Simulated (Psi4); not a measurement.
# doublet [BF3]− at 6 levels

We compute a comparison of 6 runs (U-revPBE/aug-cc-pVDZ, UB3LYP/aug-cc-pVDZ, UBLYP/aug-cc-pVDZ, UM06-L/aug-cc-pVDZ, UPBE/aug-cc-pVDZ, UTPSS/aug-cc-pVDZ) of doublet [BF3]−. 

The results are computed with Psi4 1.11.

2 further runs of the same task are left out: 2 set aside as unsound or not needed.

**Experimental background.**

Boron trifluoride is a planar molecule of $D_{3h}$ symmetry. A compiled B–F distance, obtained from electron diffraction and infrared data, is $1.313$ Å [8].

Compiled vibrational fundamentals for the isotopologue $^{10}$BF$_3$ are $888\ \mathrm{cm^{-1}}$ for $\nu_1$ ($A_1'$), $718\ \mathrm{cm^{-1}}$ for $\nu_2$ ($A_2''$), $1505\ \mathrm{cm^{-1}}$ for $\nu_3$ ($E'$) and $482\ \mathrm{cm^{-1}}$ for $\nu_4$ ($E'$) [6]. In absolute terms the boron mass matters most for $\nu_3$, which lies some $50\ \mathrm{cm^{-1}}$ lower in the more abundant $^{11}$BF$_3$, whereas $\nu_1$ leaves the boron atom at rest and is almost unaffected. Compared with a static calculation, vibrational averaging lengthens the bond by a few thousandths of an ångström, and anharmonicity places the fundamentals about 1–2 % below the harmonic wavenumbers.

The compiled enthalpy of formation of the gas from the elements is $-271.082\ \mathrm{kcal\,mol^{-1}}$ at 0 K [1] and $-1135.95 \pm 0.8\ \mathrm{kJ\,mol^{-1}}$ at 298.15 K [2]. The standard molar entropy of the gas at 298.15 K is given as $254.12\ \mathrm{J\,mol^{-1}\,K^{-1}}$ [5].

Compiled ionisation energies from ultraviolet photoelectron spectroscopy cover four bands. The first, assigned to $1a_2'$, has an adiabatic energy of $15.57 \pm 0.02$ eV and a vertical energy of $15.95 \pm 0.02$ eV [4]. In the same order, the values are $16.30 \pm 0.01$ and $16.67 \pm 0.01$ eV for $1e''$, $16.92 \pm 0.01$ and $17.14 \pm 0.01$ eV for $3e'$, and $18.98 \pm 0.01$ and $19.13 \pm 0.02$ eV for $1a_2''$ [4]. The assignment of the first three bands is disputed: another study gives them to $3e'$, $1a_2'$ and $1e''$, in that order [4]. The gap between adiabatic and vertical energies narrows from $0.38$ eV in the first band to $0.15$ eV in the last.

Vacuum-ultraviolet absorption was measured with synchrotron radiation on gas enriched in $^{10}$B, at pressures up to 101 kPa; the uncertainty of $\pm 0.25$ nm on each peak reflects the spectrometer resolution [3]. The absorption in this range is very weak. Peaks occur at $137.88$, $139.41$ and $140.76$ nm in one band, and at $154.56$, $157.37$ and $159.95$ nm in a second [3]. A third band has peaks at $193.97$, $195.59$, $197.04$, $198.62$, $200.16$, $201.70$ and $203.37$ nm, tentatively read as a vibrational series of a transition that changes the molecular symmetry [3]. Neighbouring peaks in this band are about $0.05$ eV apart; if the reading is right, they mark vibronic levels, and no single one gives the vertical excitation energy. At shorter wavelengths, earlier work quoted in the same paper found its longest-wavelength distinctive feature at 95 nm, with a peak cross section of 45 Mb [3].

The compiled average dipole polarizability of the ground state is $3.31 \times 10^{-24}\ \mathrm{cm^3}$ [7]. This is well above the usual electronic polarizability, about $2.4 \times 10^{-24}\ \mathrm{cm^3}$, and is unsuited to comparison with a purely electronic result.

Compiled nuclear magnetic resonance data give a $^{19}$F shift of $-131$ ppm relative to CFCl$_3$, a $^{11}$B shift of $10$ ppm relative to Et$_2$O·BF$_3$, and a one-bond $^{11}$B–$^{19}$F coupling of $15$ Hz [9].

Sources

[1] a printed reference work, on thermochemical data of barium, beryllium, bismuth, boron compounds
[2] a printed reference work, on standard thermochemical values of elements and compounds
[3] "High-resolution, vacuum-ultraviolet absorption spectrum of boron trifluoride" (2014, arXiv:1410.4737)
[4] a printed reference work, on ultraviolet photoelectron ionization energies of small molecules
[5] a printed reference work, on thermodynamic functions of common elements and compounds
[6] a printed reference work, on vibrational frequencies of planar XY3 molecules and ions
[7] a printed reference work, on average electric dipole polarizabilities of molecules
[8] a printed reference work, on gas-phase structures of small inorganic molecules
[9] a printed reference work, on NMR chemical shifts and coupling constants of heteronuclei

This is context; the session makes no direct comparison.

### Step 1. Starting point

[BF3]−: 4 atoms, total charge -1, spin state doublet. SMILES of the parent species: `FB(F)F`. The shape is that of a GFN2-xTB optimisation. That shape belongs to the parent species and isn't relaxed for this state.

Bond lengths: B1–F2 1.301 Å, B1–F3 1.301 Å, B1–F4 1.301 Å. Angles: F2–B1–F3 120.0°, F2–B1–F4 120.0°, F3–B1–F4 120.0°.

### Step 2. Energy and gradient at U-revPBE/aug-cc-pVDZ (run 1)

The input, bf3.json:

```json
{
 "schema_name": "qcschema_input",
 "schema_version": 1,
 "molecule": {
  "schema_name": "qcschema_molecule",
  "schema_version": 2,
  "symbols": ["B", "F", "F", "F"],
  "geometry": [0.00020787, 7.559e-05, -0.00039684, 2.45719198, -0.05225093, 0.02543571, -1.18342209, 2.15383425, -0.03261667, -1.27397776, -2.10164001, 0.0075778],
  "molecular_charge": -1,
  "molecular_multiplicity": 2,
  "fix_symmetry": "c1",
  "fix_com": true,
  "fix_orientation": true
 },
 "driver": "gradient",
 "model": {
  "method": "revpbe",
  "basis": "aug-cc-pVDZ"
 },
 "keywords": {
  "reference": "uks",
  "puream": true,
  "e_convergence": 1e-09,
  "d_convergence": 1e-08,
  "scf_type": "pk",
  "dft_radial_points": 99,
  "dft_spherical_points": 590,
  "maxiter": 200,
  "scf_properties": ["MULLIKEN_CHARGES", "DIPOLE", "LOWDIN_CHARGES"]
 }
}
```

Started as:

```sh
$ psi4 --qcschema bf3.json -n 1 --memory 1600MB
```

stdout:

```text
[...]
  Running in c1 symmetry.
[...]
  Nuclear repulsion =  112.011174070746364
[...]
  Multiplicity = 2
[...]
  Nalpha       = 17
  Nbeta        = 16
[...]
    Number of basis functions: 92
[...]
   @UKS iter   1:  -324.09735815061293   -4.50524e-02   8.59101e-03 DIIS/ADIIS
[...]
   @UKS iter  12:  -324.44505189279687   -1.50067e-11   4.16166e-09 DIIS
[...]
   @S^2 Observed:                7.500760859E-01
[...]
  @UKS Final Energy:  -324.44505189279687
   => Energetics <=
    Nuclear Repulsion Energy =            112.0111740707463639
    One-Electron Energy =                -678.5416379139173841
    Two-Electron Energy =                 277.5979261840386698
    DFT Exchange-Correlation Energy =     -35.5125142336645609
    Empirical Dispersion Energy =           0.0000000000000000
    VV10 Nonlocal Energy =                  0.0000000000000000
    Total Energy =                       -324.4450518927968687
[...]
 Multipole Moments:
 ------------------------------------------------------------------------------------
     Multipole            Electronic (a.u.)      Nuclear  (a.u.)        Total (a.u.)
 ------------------------------------------------------------------------------------
 L = 1.  Multiply by 2.5417464519 to convert [e a0] to [Debye]
 Dipole X            :         -0.0013072           -0.0008315           -0.0021387
 Dipole Y            :         -0.0005391           -0.0001323           -0.0006713
 Dipole Z            :          0.0037090            0.0015874            0.0052963
 Magnitude           :                                                    0.0057512
[...]
  Mulliken Charges: (a.u.)
   Center  Symbol    Alpha    Beta     Spin     Total
       1     B     4.24405  2.00285  2.24120 -1.24690
       2     F     4.25145  4.66568 -0.41423  0.08288
       3     F     4.25207  4.66573 -0.41366  0.08221
       4     F     4.25244  4.66574 -0.41331  0.08182
   Total alpha = 17.00000, Total beta = 16.00000, Total charge = -1.00000
  Lowdin Charges: (a.u.)
   Center  Symbol    Alpha    Beta     Spin     Total
       1     B     3.58393  2.67260  0.91133 -1.25653
       2     F     4.47200  4.44243  0.02957  0.08557
[...]
  -Total Gradient:
     Atom            X                  Y                   Z
    ------   -----------------  -----------------  -----------------
       1        0.000056003440     0.000011261726     0.000032390408
       2       -0.051135201254     0.001082056674    -0.000537177304
       3        0.024587017463    -0.044846497153     0.000670568140
       4        0.026497066628     0.043746793125    -0.000165956895
[...]
```

The result, in JSON:

```text
{
 "driver": "gradient",
 "model": {
  "method": "revpbe",
  "basis": "aug-cc-pVDZ"
 },
 "success": true,
 "return_result": [5.6003439588133634e-05, 1.1261726221238947e-05, 3.239040764803239e-05, -0.05113520125392751, 0.0010820566735910576, -0.0005371773043558663, 0.024587017462592203, -0.04484649715344757, 0.0006705681403390354, 0.02649706662832424, 0.04374679312501817, -0.0001659568950598371],
 "properties": {
  "calcinfo_nbasis": 92,
  "calcinfo_nmo": 92,
  "calcinfo_nalpha": 17,
  "calcinfo_nbeta": 16,
  "calcinfo_natom": 4,
  "nuclear_repulsion_energy": 112.01117407074636,
  "return_energy": -324.44505189279687,
  "return_gradient": [5.6003439588133634e-05, 1.1261726221238947e-05, 3.239040764803239e-05, -0.05113520125392751, 0.0010820566735910576, -0.0005371773043558663, 0.024587017462592203, -0.04484649715344757, 0.0006705681403390354, 0.02649706662832424, 0.04374679312501817, -0.0001659568950598371],
  "scf_one_electron_energy": -678.5416379139174,
  "scf_two_electron_energy": 277.59792618403867,
  "scf_xc_energy": -35.51251423366456,
  "scf_dipole_moment": [-0.002138667381451187, -0.0006713239020169626, 0.005296340599092562],
  "scf_total_energy": -324.44505189279687,
  "scf_total_gradient": [5.6003439588133634e-05, 1.1261726221238947e-05, 3.239040764803239e-05, -0.05113520125392751, 0.0010820566735910576, -0.0005371773043558663, 0.024587017462592203, -0.04484649715344757, 0.0006705681403390354, 0.02649706662832424, 0.04374679312501817, -0.0001659568950598371],
  "scf_iterations": 12
 }
}
```

Run time: 17 s. Hardware: 1 thread of AMD EPYC 9R45 (Zen 5), shared host; peak memory 0.93 GiB.

### Step 3. Energy and gradient at UB3LYP/aug-cc-pVDZ (run 2)

The input, calc.py:

```python
import psi4

psi4.set_memory('1600 MB')
psi4.set_num_threads(1)
psi4.set_output_file('psi4.out', False)

m = psi4.geometry("""
-1 2
B      0.000110     0.000040    -0.000210
F      1.300290    -0.027650     0.013460
F     -0.626240     1.139760    -0.017260
F     -0.674160    -1.112140     0.004010
symmetry c1
no_reorient
no_com
""")

options = {'basis': 'aug-cc-pVDZ', 'reference': 'uks', 'puream': True, 'e_convergence': 1e-09, 'd_convergence': 1e-08, 'scf_type': 'pk', 'dft_radial_points': 99, 'dft_spherical_points': 590, 'maxiter': 200}
psi4.set_options(options)

E = psi4.gradient("b3lyp")
print('gradient / Eh bohr^-1')
print(E.np.round(6))
```

Started as:

```sh
$ python calc.py
```

psi4.out:

```text
[...]
  Running in c1 symmetry.
[...]
  Nuclear repulsion =  112.011173961466355
[...]
  Multiplicity = 2
[...]
  Nalpha       = 17
  Nbeta        = 16
[...]
    Number of basis functions: 92
[...]
   @UKS iter   1:  -324.26049117045790   -1.90530e-01   8.17923e-03 ADIIS/DIIS
[...]
   @UKS iter  21:  -324.55758436017157    3.42197e-11   7.02525e-09 DIIS
[...]
   @S^2 Observed:                7.500597566E-01
[...]
  @UKS Final Energy:  -324.55758436017157
   => Energetics <=
    Nuclear Repulsion Energy =            112.0111739614663549
    One-Electron Energy =                -677.7494282089240869
    Two-Electron Energy =                 269.9926062616535773
    DFT Exchange-Correlation Energy =     -28.8119363743674626
    Empirical Dispersion Energy =           0.0000000000000000
    VV10 Nonlocal Energy =                  0.0000000000000000
    Total Energy =                       -324.5575843601715746
[...]
 Multipole Moments:
 ------------------------------------------------------------------------------------
     Multipole            Electronic (a.u.)      Nuclear  (a.u.)        Total (a.u.)
 ------------------------------------------------------------------------------------
 L = 1.  Multiply by 2.5417464519 to convert [e a0] to [Debye]
 Dipole X            :          0.0007750           -0.0008315           -0.0000564
 Dipole Y            :          0.0002747           -0.0001323            0.0001424
 Dipole Z            :          0.0122156            0.0015874            0.0138030
 Magnitude           :                                                    0.0138038
[...]
  -Total Gradient:
     Atom            X                  Y                   Z
    ------   -----------------  -----------------  -----------------
       1        0.000080488930     0.000020668834     0.000051431712
       2       -0.033265714755     0.000699515440    -0.000360528559
       3        0.015971981309    -0.029175914590     0.000424315519
       4        0.017221632745     0.028455924370    -0.000119366825
[...]
```

The script printed:

```text
gradient / Eh bohr^-1
[[ 8.0000e-05  2.1000e-05  5.1000e-05]
 [-3.3266e-02  7.0000e-04 -3.6100e-04]
 [ 1.5972e-02 -2.9176e-02  4.2400e-04]
 [ 1.7222e-02  2.8456e-02 -1.1900e-04]]
```

It took 24 s on 1 thread of AMD EPYC 9R45 (Zen 5), shared host; peak memory 0.93 GiB.

Runs 3 to 5 aren't shown in full; the table further down has their settings and results.

### Step 4. Energy and forces at UTPSS/aug-cc-pVDZ (run 6)

The input, input.json:

```json
{
 "schema_name": "qcschema_input",
 "schema_version": 1,
 "molecule": {
  "schema_name": "qcschema_molecule",
  "schema_version": 2,
  "symbols": ["B", "F", "F", "F"],
  "geometry": [0.00020787, 7.559e-05, -0.00039684, 2.45719198, -0.05225093, 0.02543571, -1.18342209, 2.15383425, -0.03261667, -1.27397776, -2.10164001, 0.0075778],
  "molecular_charge": -1,
  "molecular_multiplicity": 2,
  "fix_symmetry": "c1",
  "fix_com": true,
  "fix_orientation": true
 },
 "driver": "gradient",
 "model": {
  "method": "tpss",
  "basis": "aug-cc-pVDZ"
 },
 "keywords": {
  "reference": "uks",
  "puream": true,
  "e_convergence": 1e-09,
  "d_convergence": 1e-08,
  "scf_type": "pk",
  "dft_radial_points": 99,
  "dft_spherical_points": 590,
  "maxiter": 200,
  "scf_properties": ["LOWDIN_CHARGES", "WIBERG_LOWDIN_INDICES", "MAYER_INDICES"]
 }
}
```

Started as:

```sh
$ psi4 --qcschema input.json -n 1 --memory 1600MB
```

stdout:

```text
[...]
  Running in c1 symmetry.
[...]
  Nuclear repulsion =  112.011174070746364
[...]
  Multiplicity = 2
[...]
  Nalpha       = 17
  Nbeta        = 16
[...]
    Number of basis functions: 92
[...]
   @UKS iter   1:  -324.24046969861615   -6.99918e-02   8.56507e-03 ADIIS/DIIS
[...]
   @UKS iter  12:  -324.57964538627147   -2.28511e-11   7.00540e-09 DIIS
[...]
   @S^2 Observed:                7.500703154E-01
[...]
  @UKS Final Energy:  -324.57964538627147
   => Energetics <=
    Nuclear Repulsion Energy =            112.0111740707463639
    One-Electron Energy =                -678.6397046391477943
    Two-Electron Energy =                 277.7206552692246078
    DFT Exchange-Correlation Energy =     -35.6717700870946857
    Empirical Dispersion Energy =           0.0000000000000000
    VV10 Nonlocal Energy =                  0.0000000000000000
    Total Energy =                       -324.5796453862714657
[...]
 Multipole Moments:
 ------------------------------------------------------------------------------------
     Multipole            Electronic (a.u.)      Nuclear  (a.u.)        Total (a.u.)
 ------------------------------------------------------------------------------------
 L = 1.  Multiply by 2.5417464519 to convert [e a0] to [Debye]
 Dipole X            :         -0.0011763           -0.0008315           -0.0020078
 Dipole Y            :         -0.0005160           -0.0001323           -0.0006483
 Dipole Z            :          0.0041699            0.0015874            0.0057572
 Magnitude           :                                                    0.0061317
[...]
  -Total Gradient:
     Atom            X                  Y                   Z
    ------   -----------------  -----------------  -----------------
       1        0.000057913129     0.000011767728     0.000034787548
       2       -0.043455071473     0.000920379837    -0.000458945314
       3        0.020880323900    -0.038123183733     0.000567297698
       4        0.022514940345     0.037178774404    -0.000143589561
[...]
```

The result, in JSON:

```text
{
 "driver": "gradient",
 "model": {
  "method": "tpss",
  "basis": "aug-cc-pVDZ"
 },
 "success": true,
 "return_result": [5.791312932619206e-05, 1.1767728330963205e-05, 3.478754750102603e-05, -0.043455071472536855, 0.000920379837224961, -0.00045894531448535756, 0.02088032390008618, -0.03812318373298357, 0.0005672976983897874, 0.022514940344674023, 0.03717877440378736, -0.0001435895610267209],
 "properties": {
  "calcinfo_nbasis": 92,
  "calcinfo_nmo": 92,
  "calcinfo_nalpha": 17,
  "calcinfo_nbeta": 16,
  "calcinfo_natom": 4,
  "nuclear_repulsion_energy": 112.01117407074636,
  "return_energy": -324.57964538627147,
  "return_gradient": [5.791312932619206e-05, 1.1767728330963205e-05, 3.478754750102603e-05, -0.043455071472536855, 0.000920379837224961, -0.00045894531448535756, 0.02088032390008618, -0.03812318373298357, 0.0005672976983897874, 0.022514940344674023, 0.03717877440378736, -0.0001435895610267209],
  "scf_one_electron_energy": -678.6397046391478,
  "scf_two_electron_energy": 277.7206552692246,
  "scf_xc_energy": -35.671770087094686,
  "scf_dipole_moment": [-0.0020078161176156906, -0.0006483017141072356, 0.00575722763087448],
  "scf_total_energy": -324.57964538627147,
  "scf_total_gradient": [5.791312932619206e-05, 1.1767728330963205e-05, 3.478754750102603e-05, -0.043455071472536855, 0.000920379837224961, -0.00045894531448535756, 0.02088032390008618, -0.03812318373298357, 0.0005672976983897874, 0.022514940344674023, 0.03717877440378736, -0.0001435895610267209],
  "scf_iterations": 12
 }
}
```

Wall time 41 s (1 thread of AMD EPYC 9R45 (Zen 5), shared host); peak memory 0.84 GiB.

### Step 5. Overview of the runs

```tsv
run	level	energy (Eh)	HOMO energy (eV)	LUMO energy (eV)	⟨S²⟩	wall time
1	U-revPBE/aug-cc-pVDZ	-324.445052	2.33	2.62	0.750	17 s
2	UB3LYP/aug-cc-pVDZ	-324.557584	2.02	2.54	0.750	24 s
3	UBLYP/aug-cc-pVDZ	-324.528181	2.50	2.89	0.750	16 s
4	UM06-L/aug-cc-pVDZ	-324.505688	2.33	3.07	0.750	41 s
5	UPBE/aug-cc-pVDZ	-324.239511	2.32	2.66	0.750	18 s
6	UTPSS/aug-cc-pVDZ	-324.579645	2.37	2.66	0.750	41 s
```

### Step 6. Summary of results

```
                                 quantity          value
                      run 6: total energy  -324.57965 Eh
run 6: HOMO energy (highest over α and β)        2.37 eV
 run 6: LUMO energy (lowest over α and β)        2.66 eV
                              run 6: ⟨S²⟩          0.750
          run 6: largest force on an atom     2.235 eV/Å
```

In words: Totals of different functionals can't be ranked against each other. In runs 1, 2, 3, 4, 5, 6 the HOMO lies above zero, so the outermost electron may be held by the basis alone. All runs together took 2.6 min, the longest 41 s.
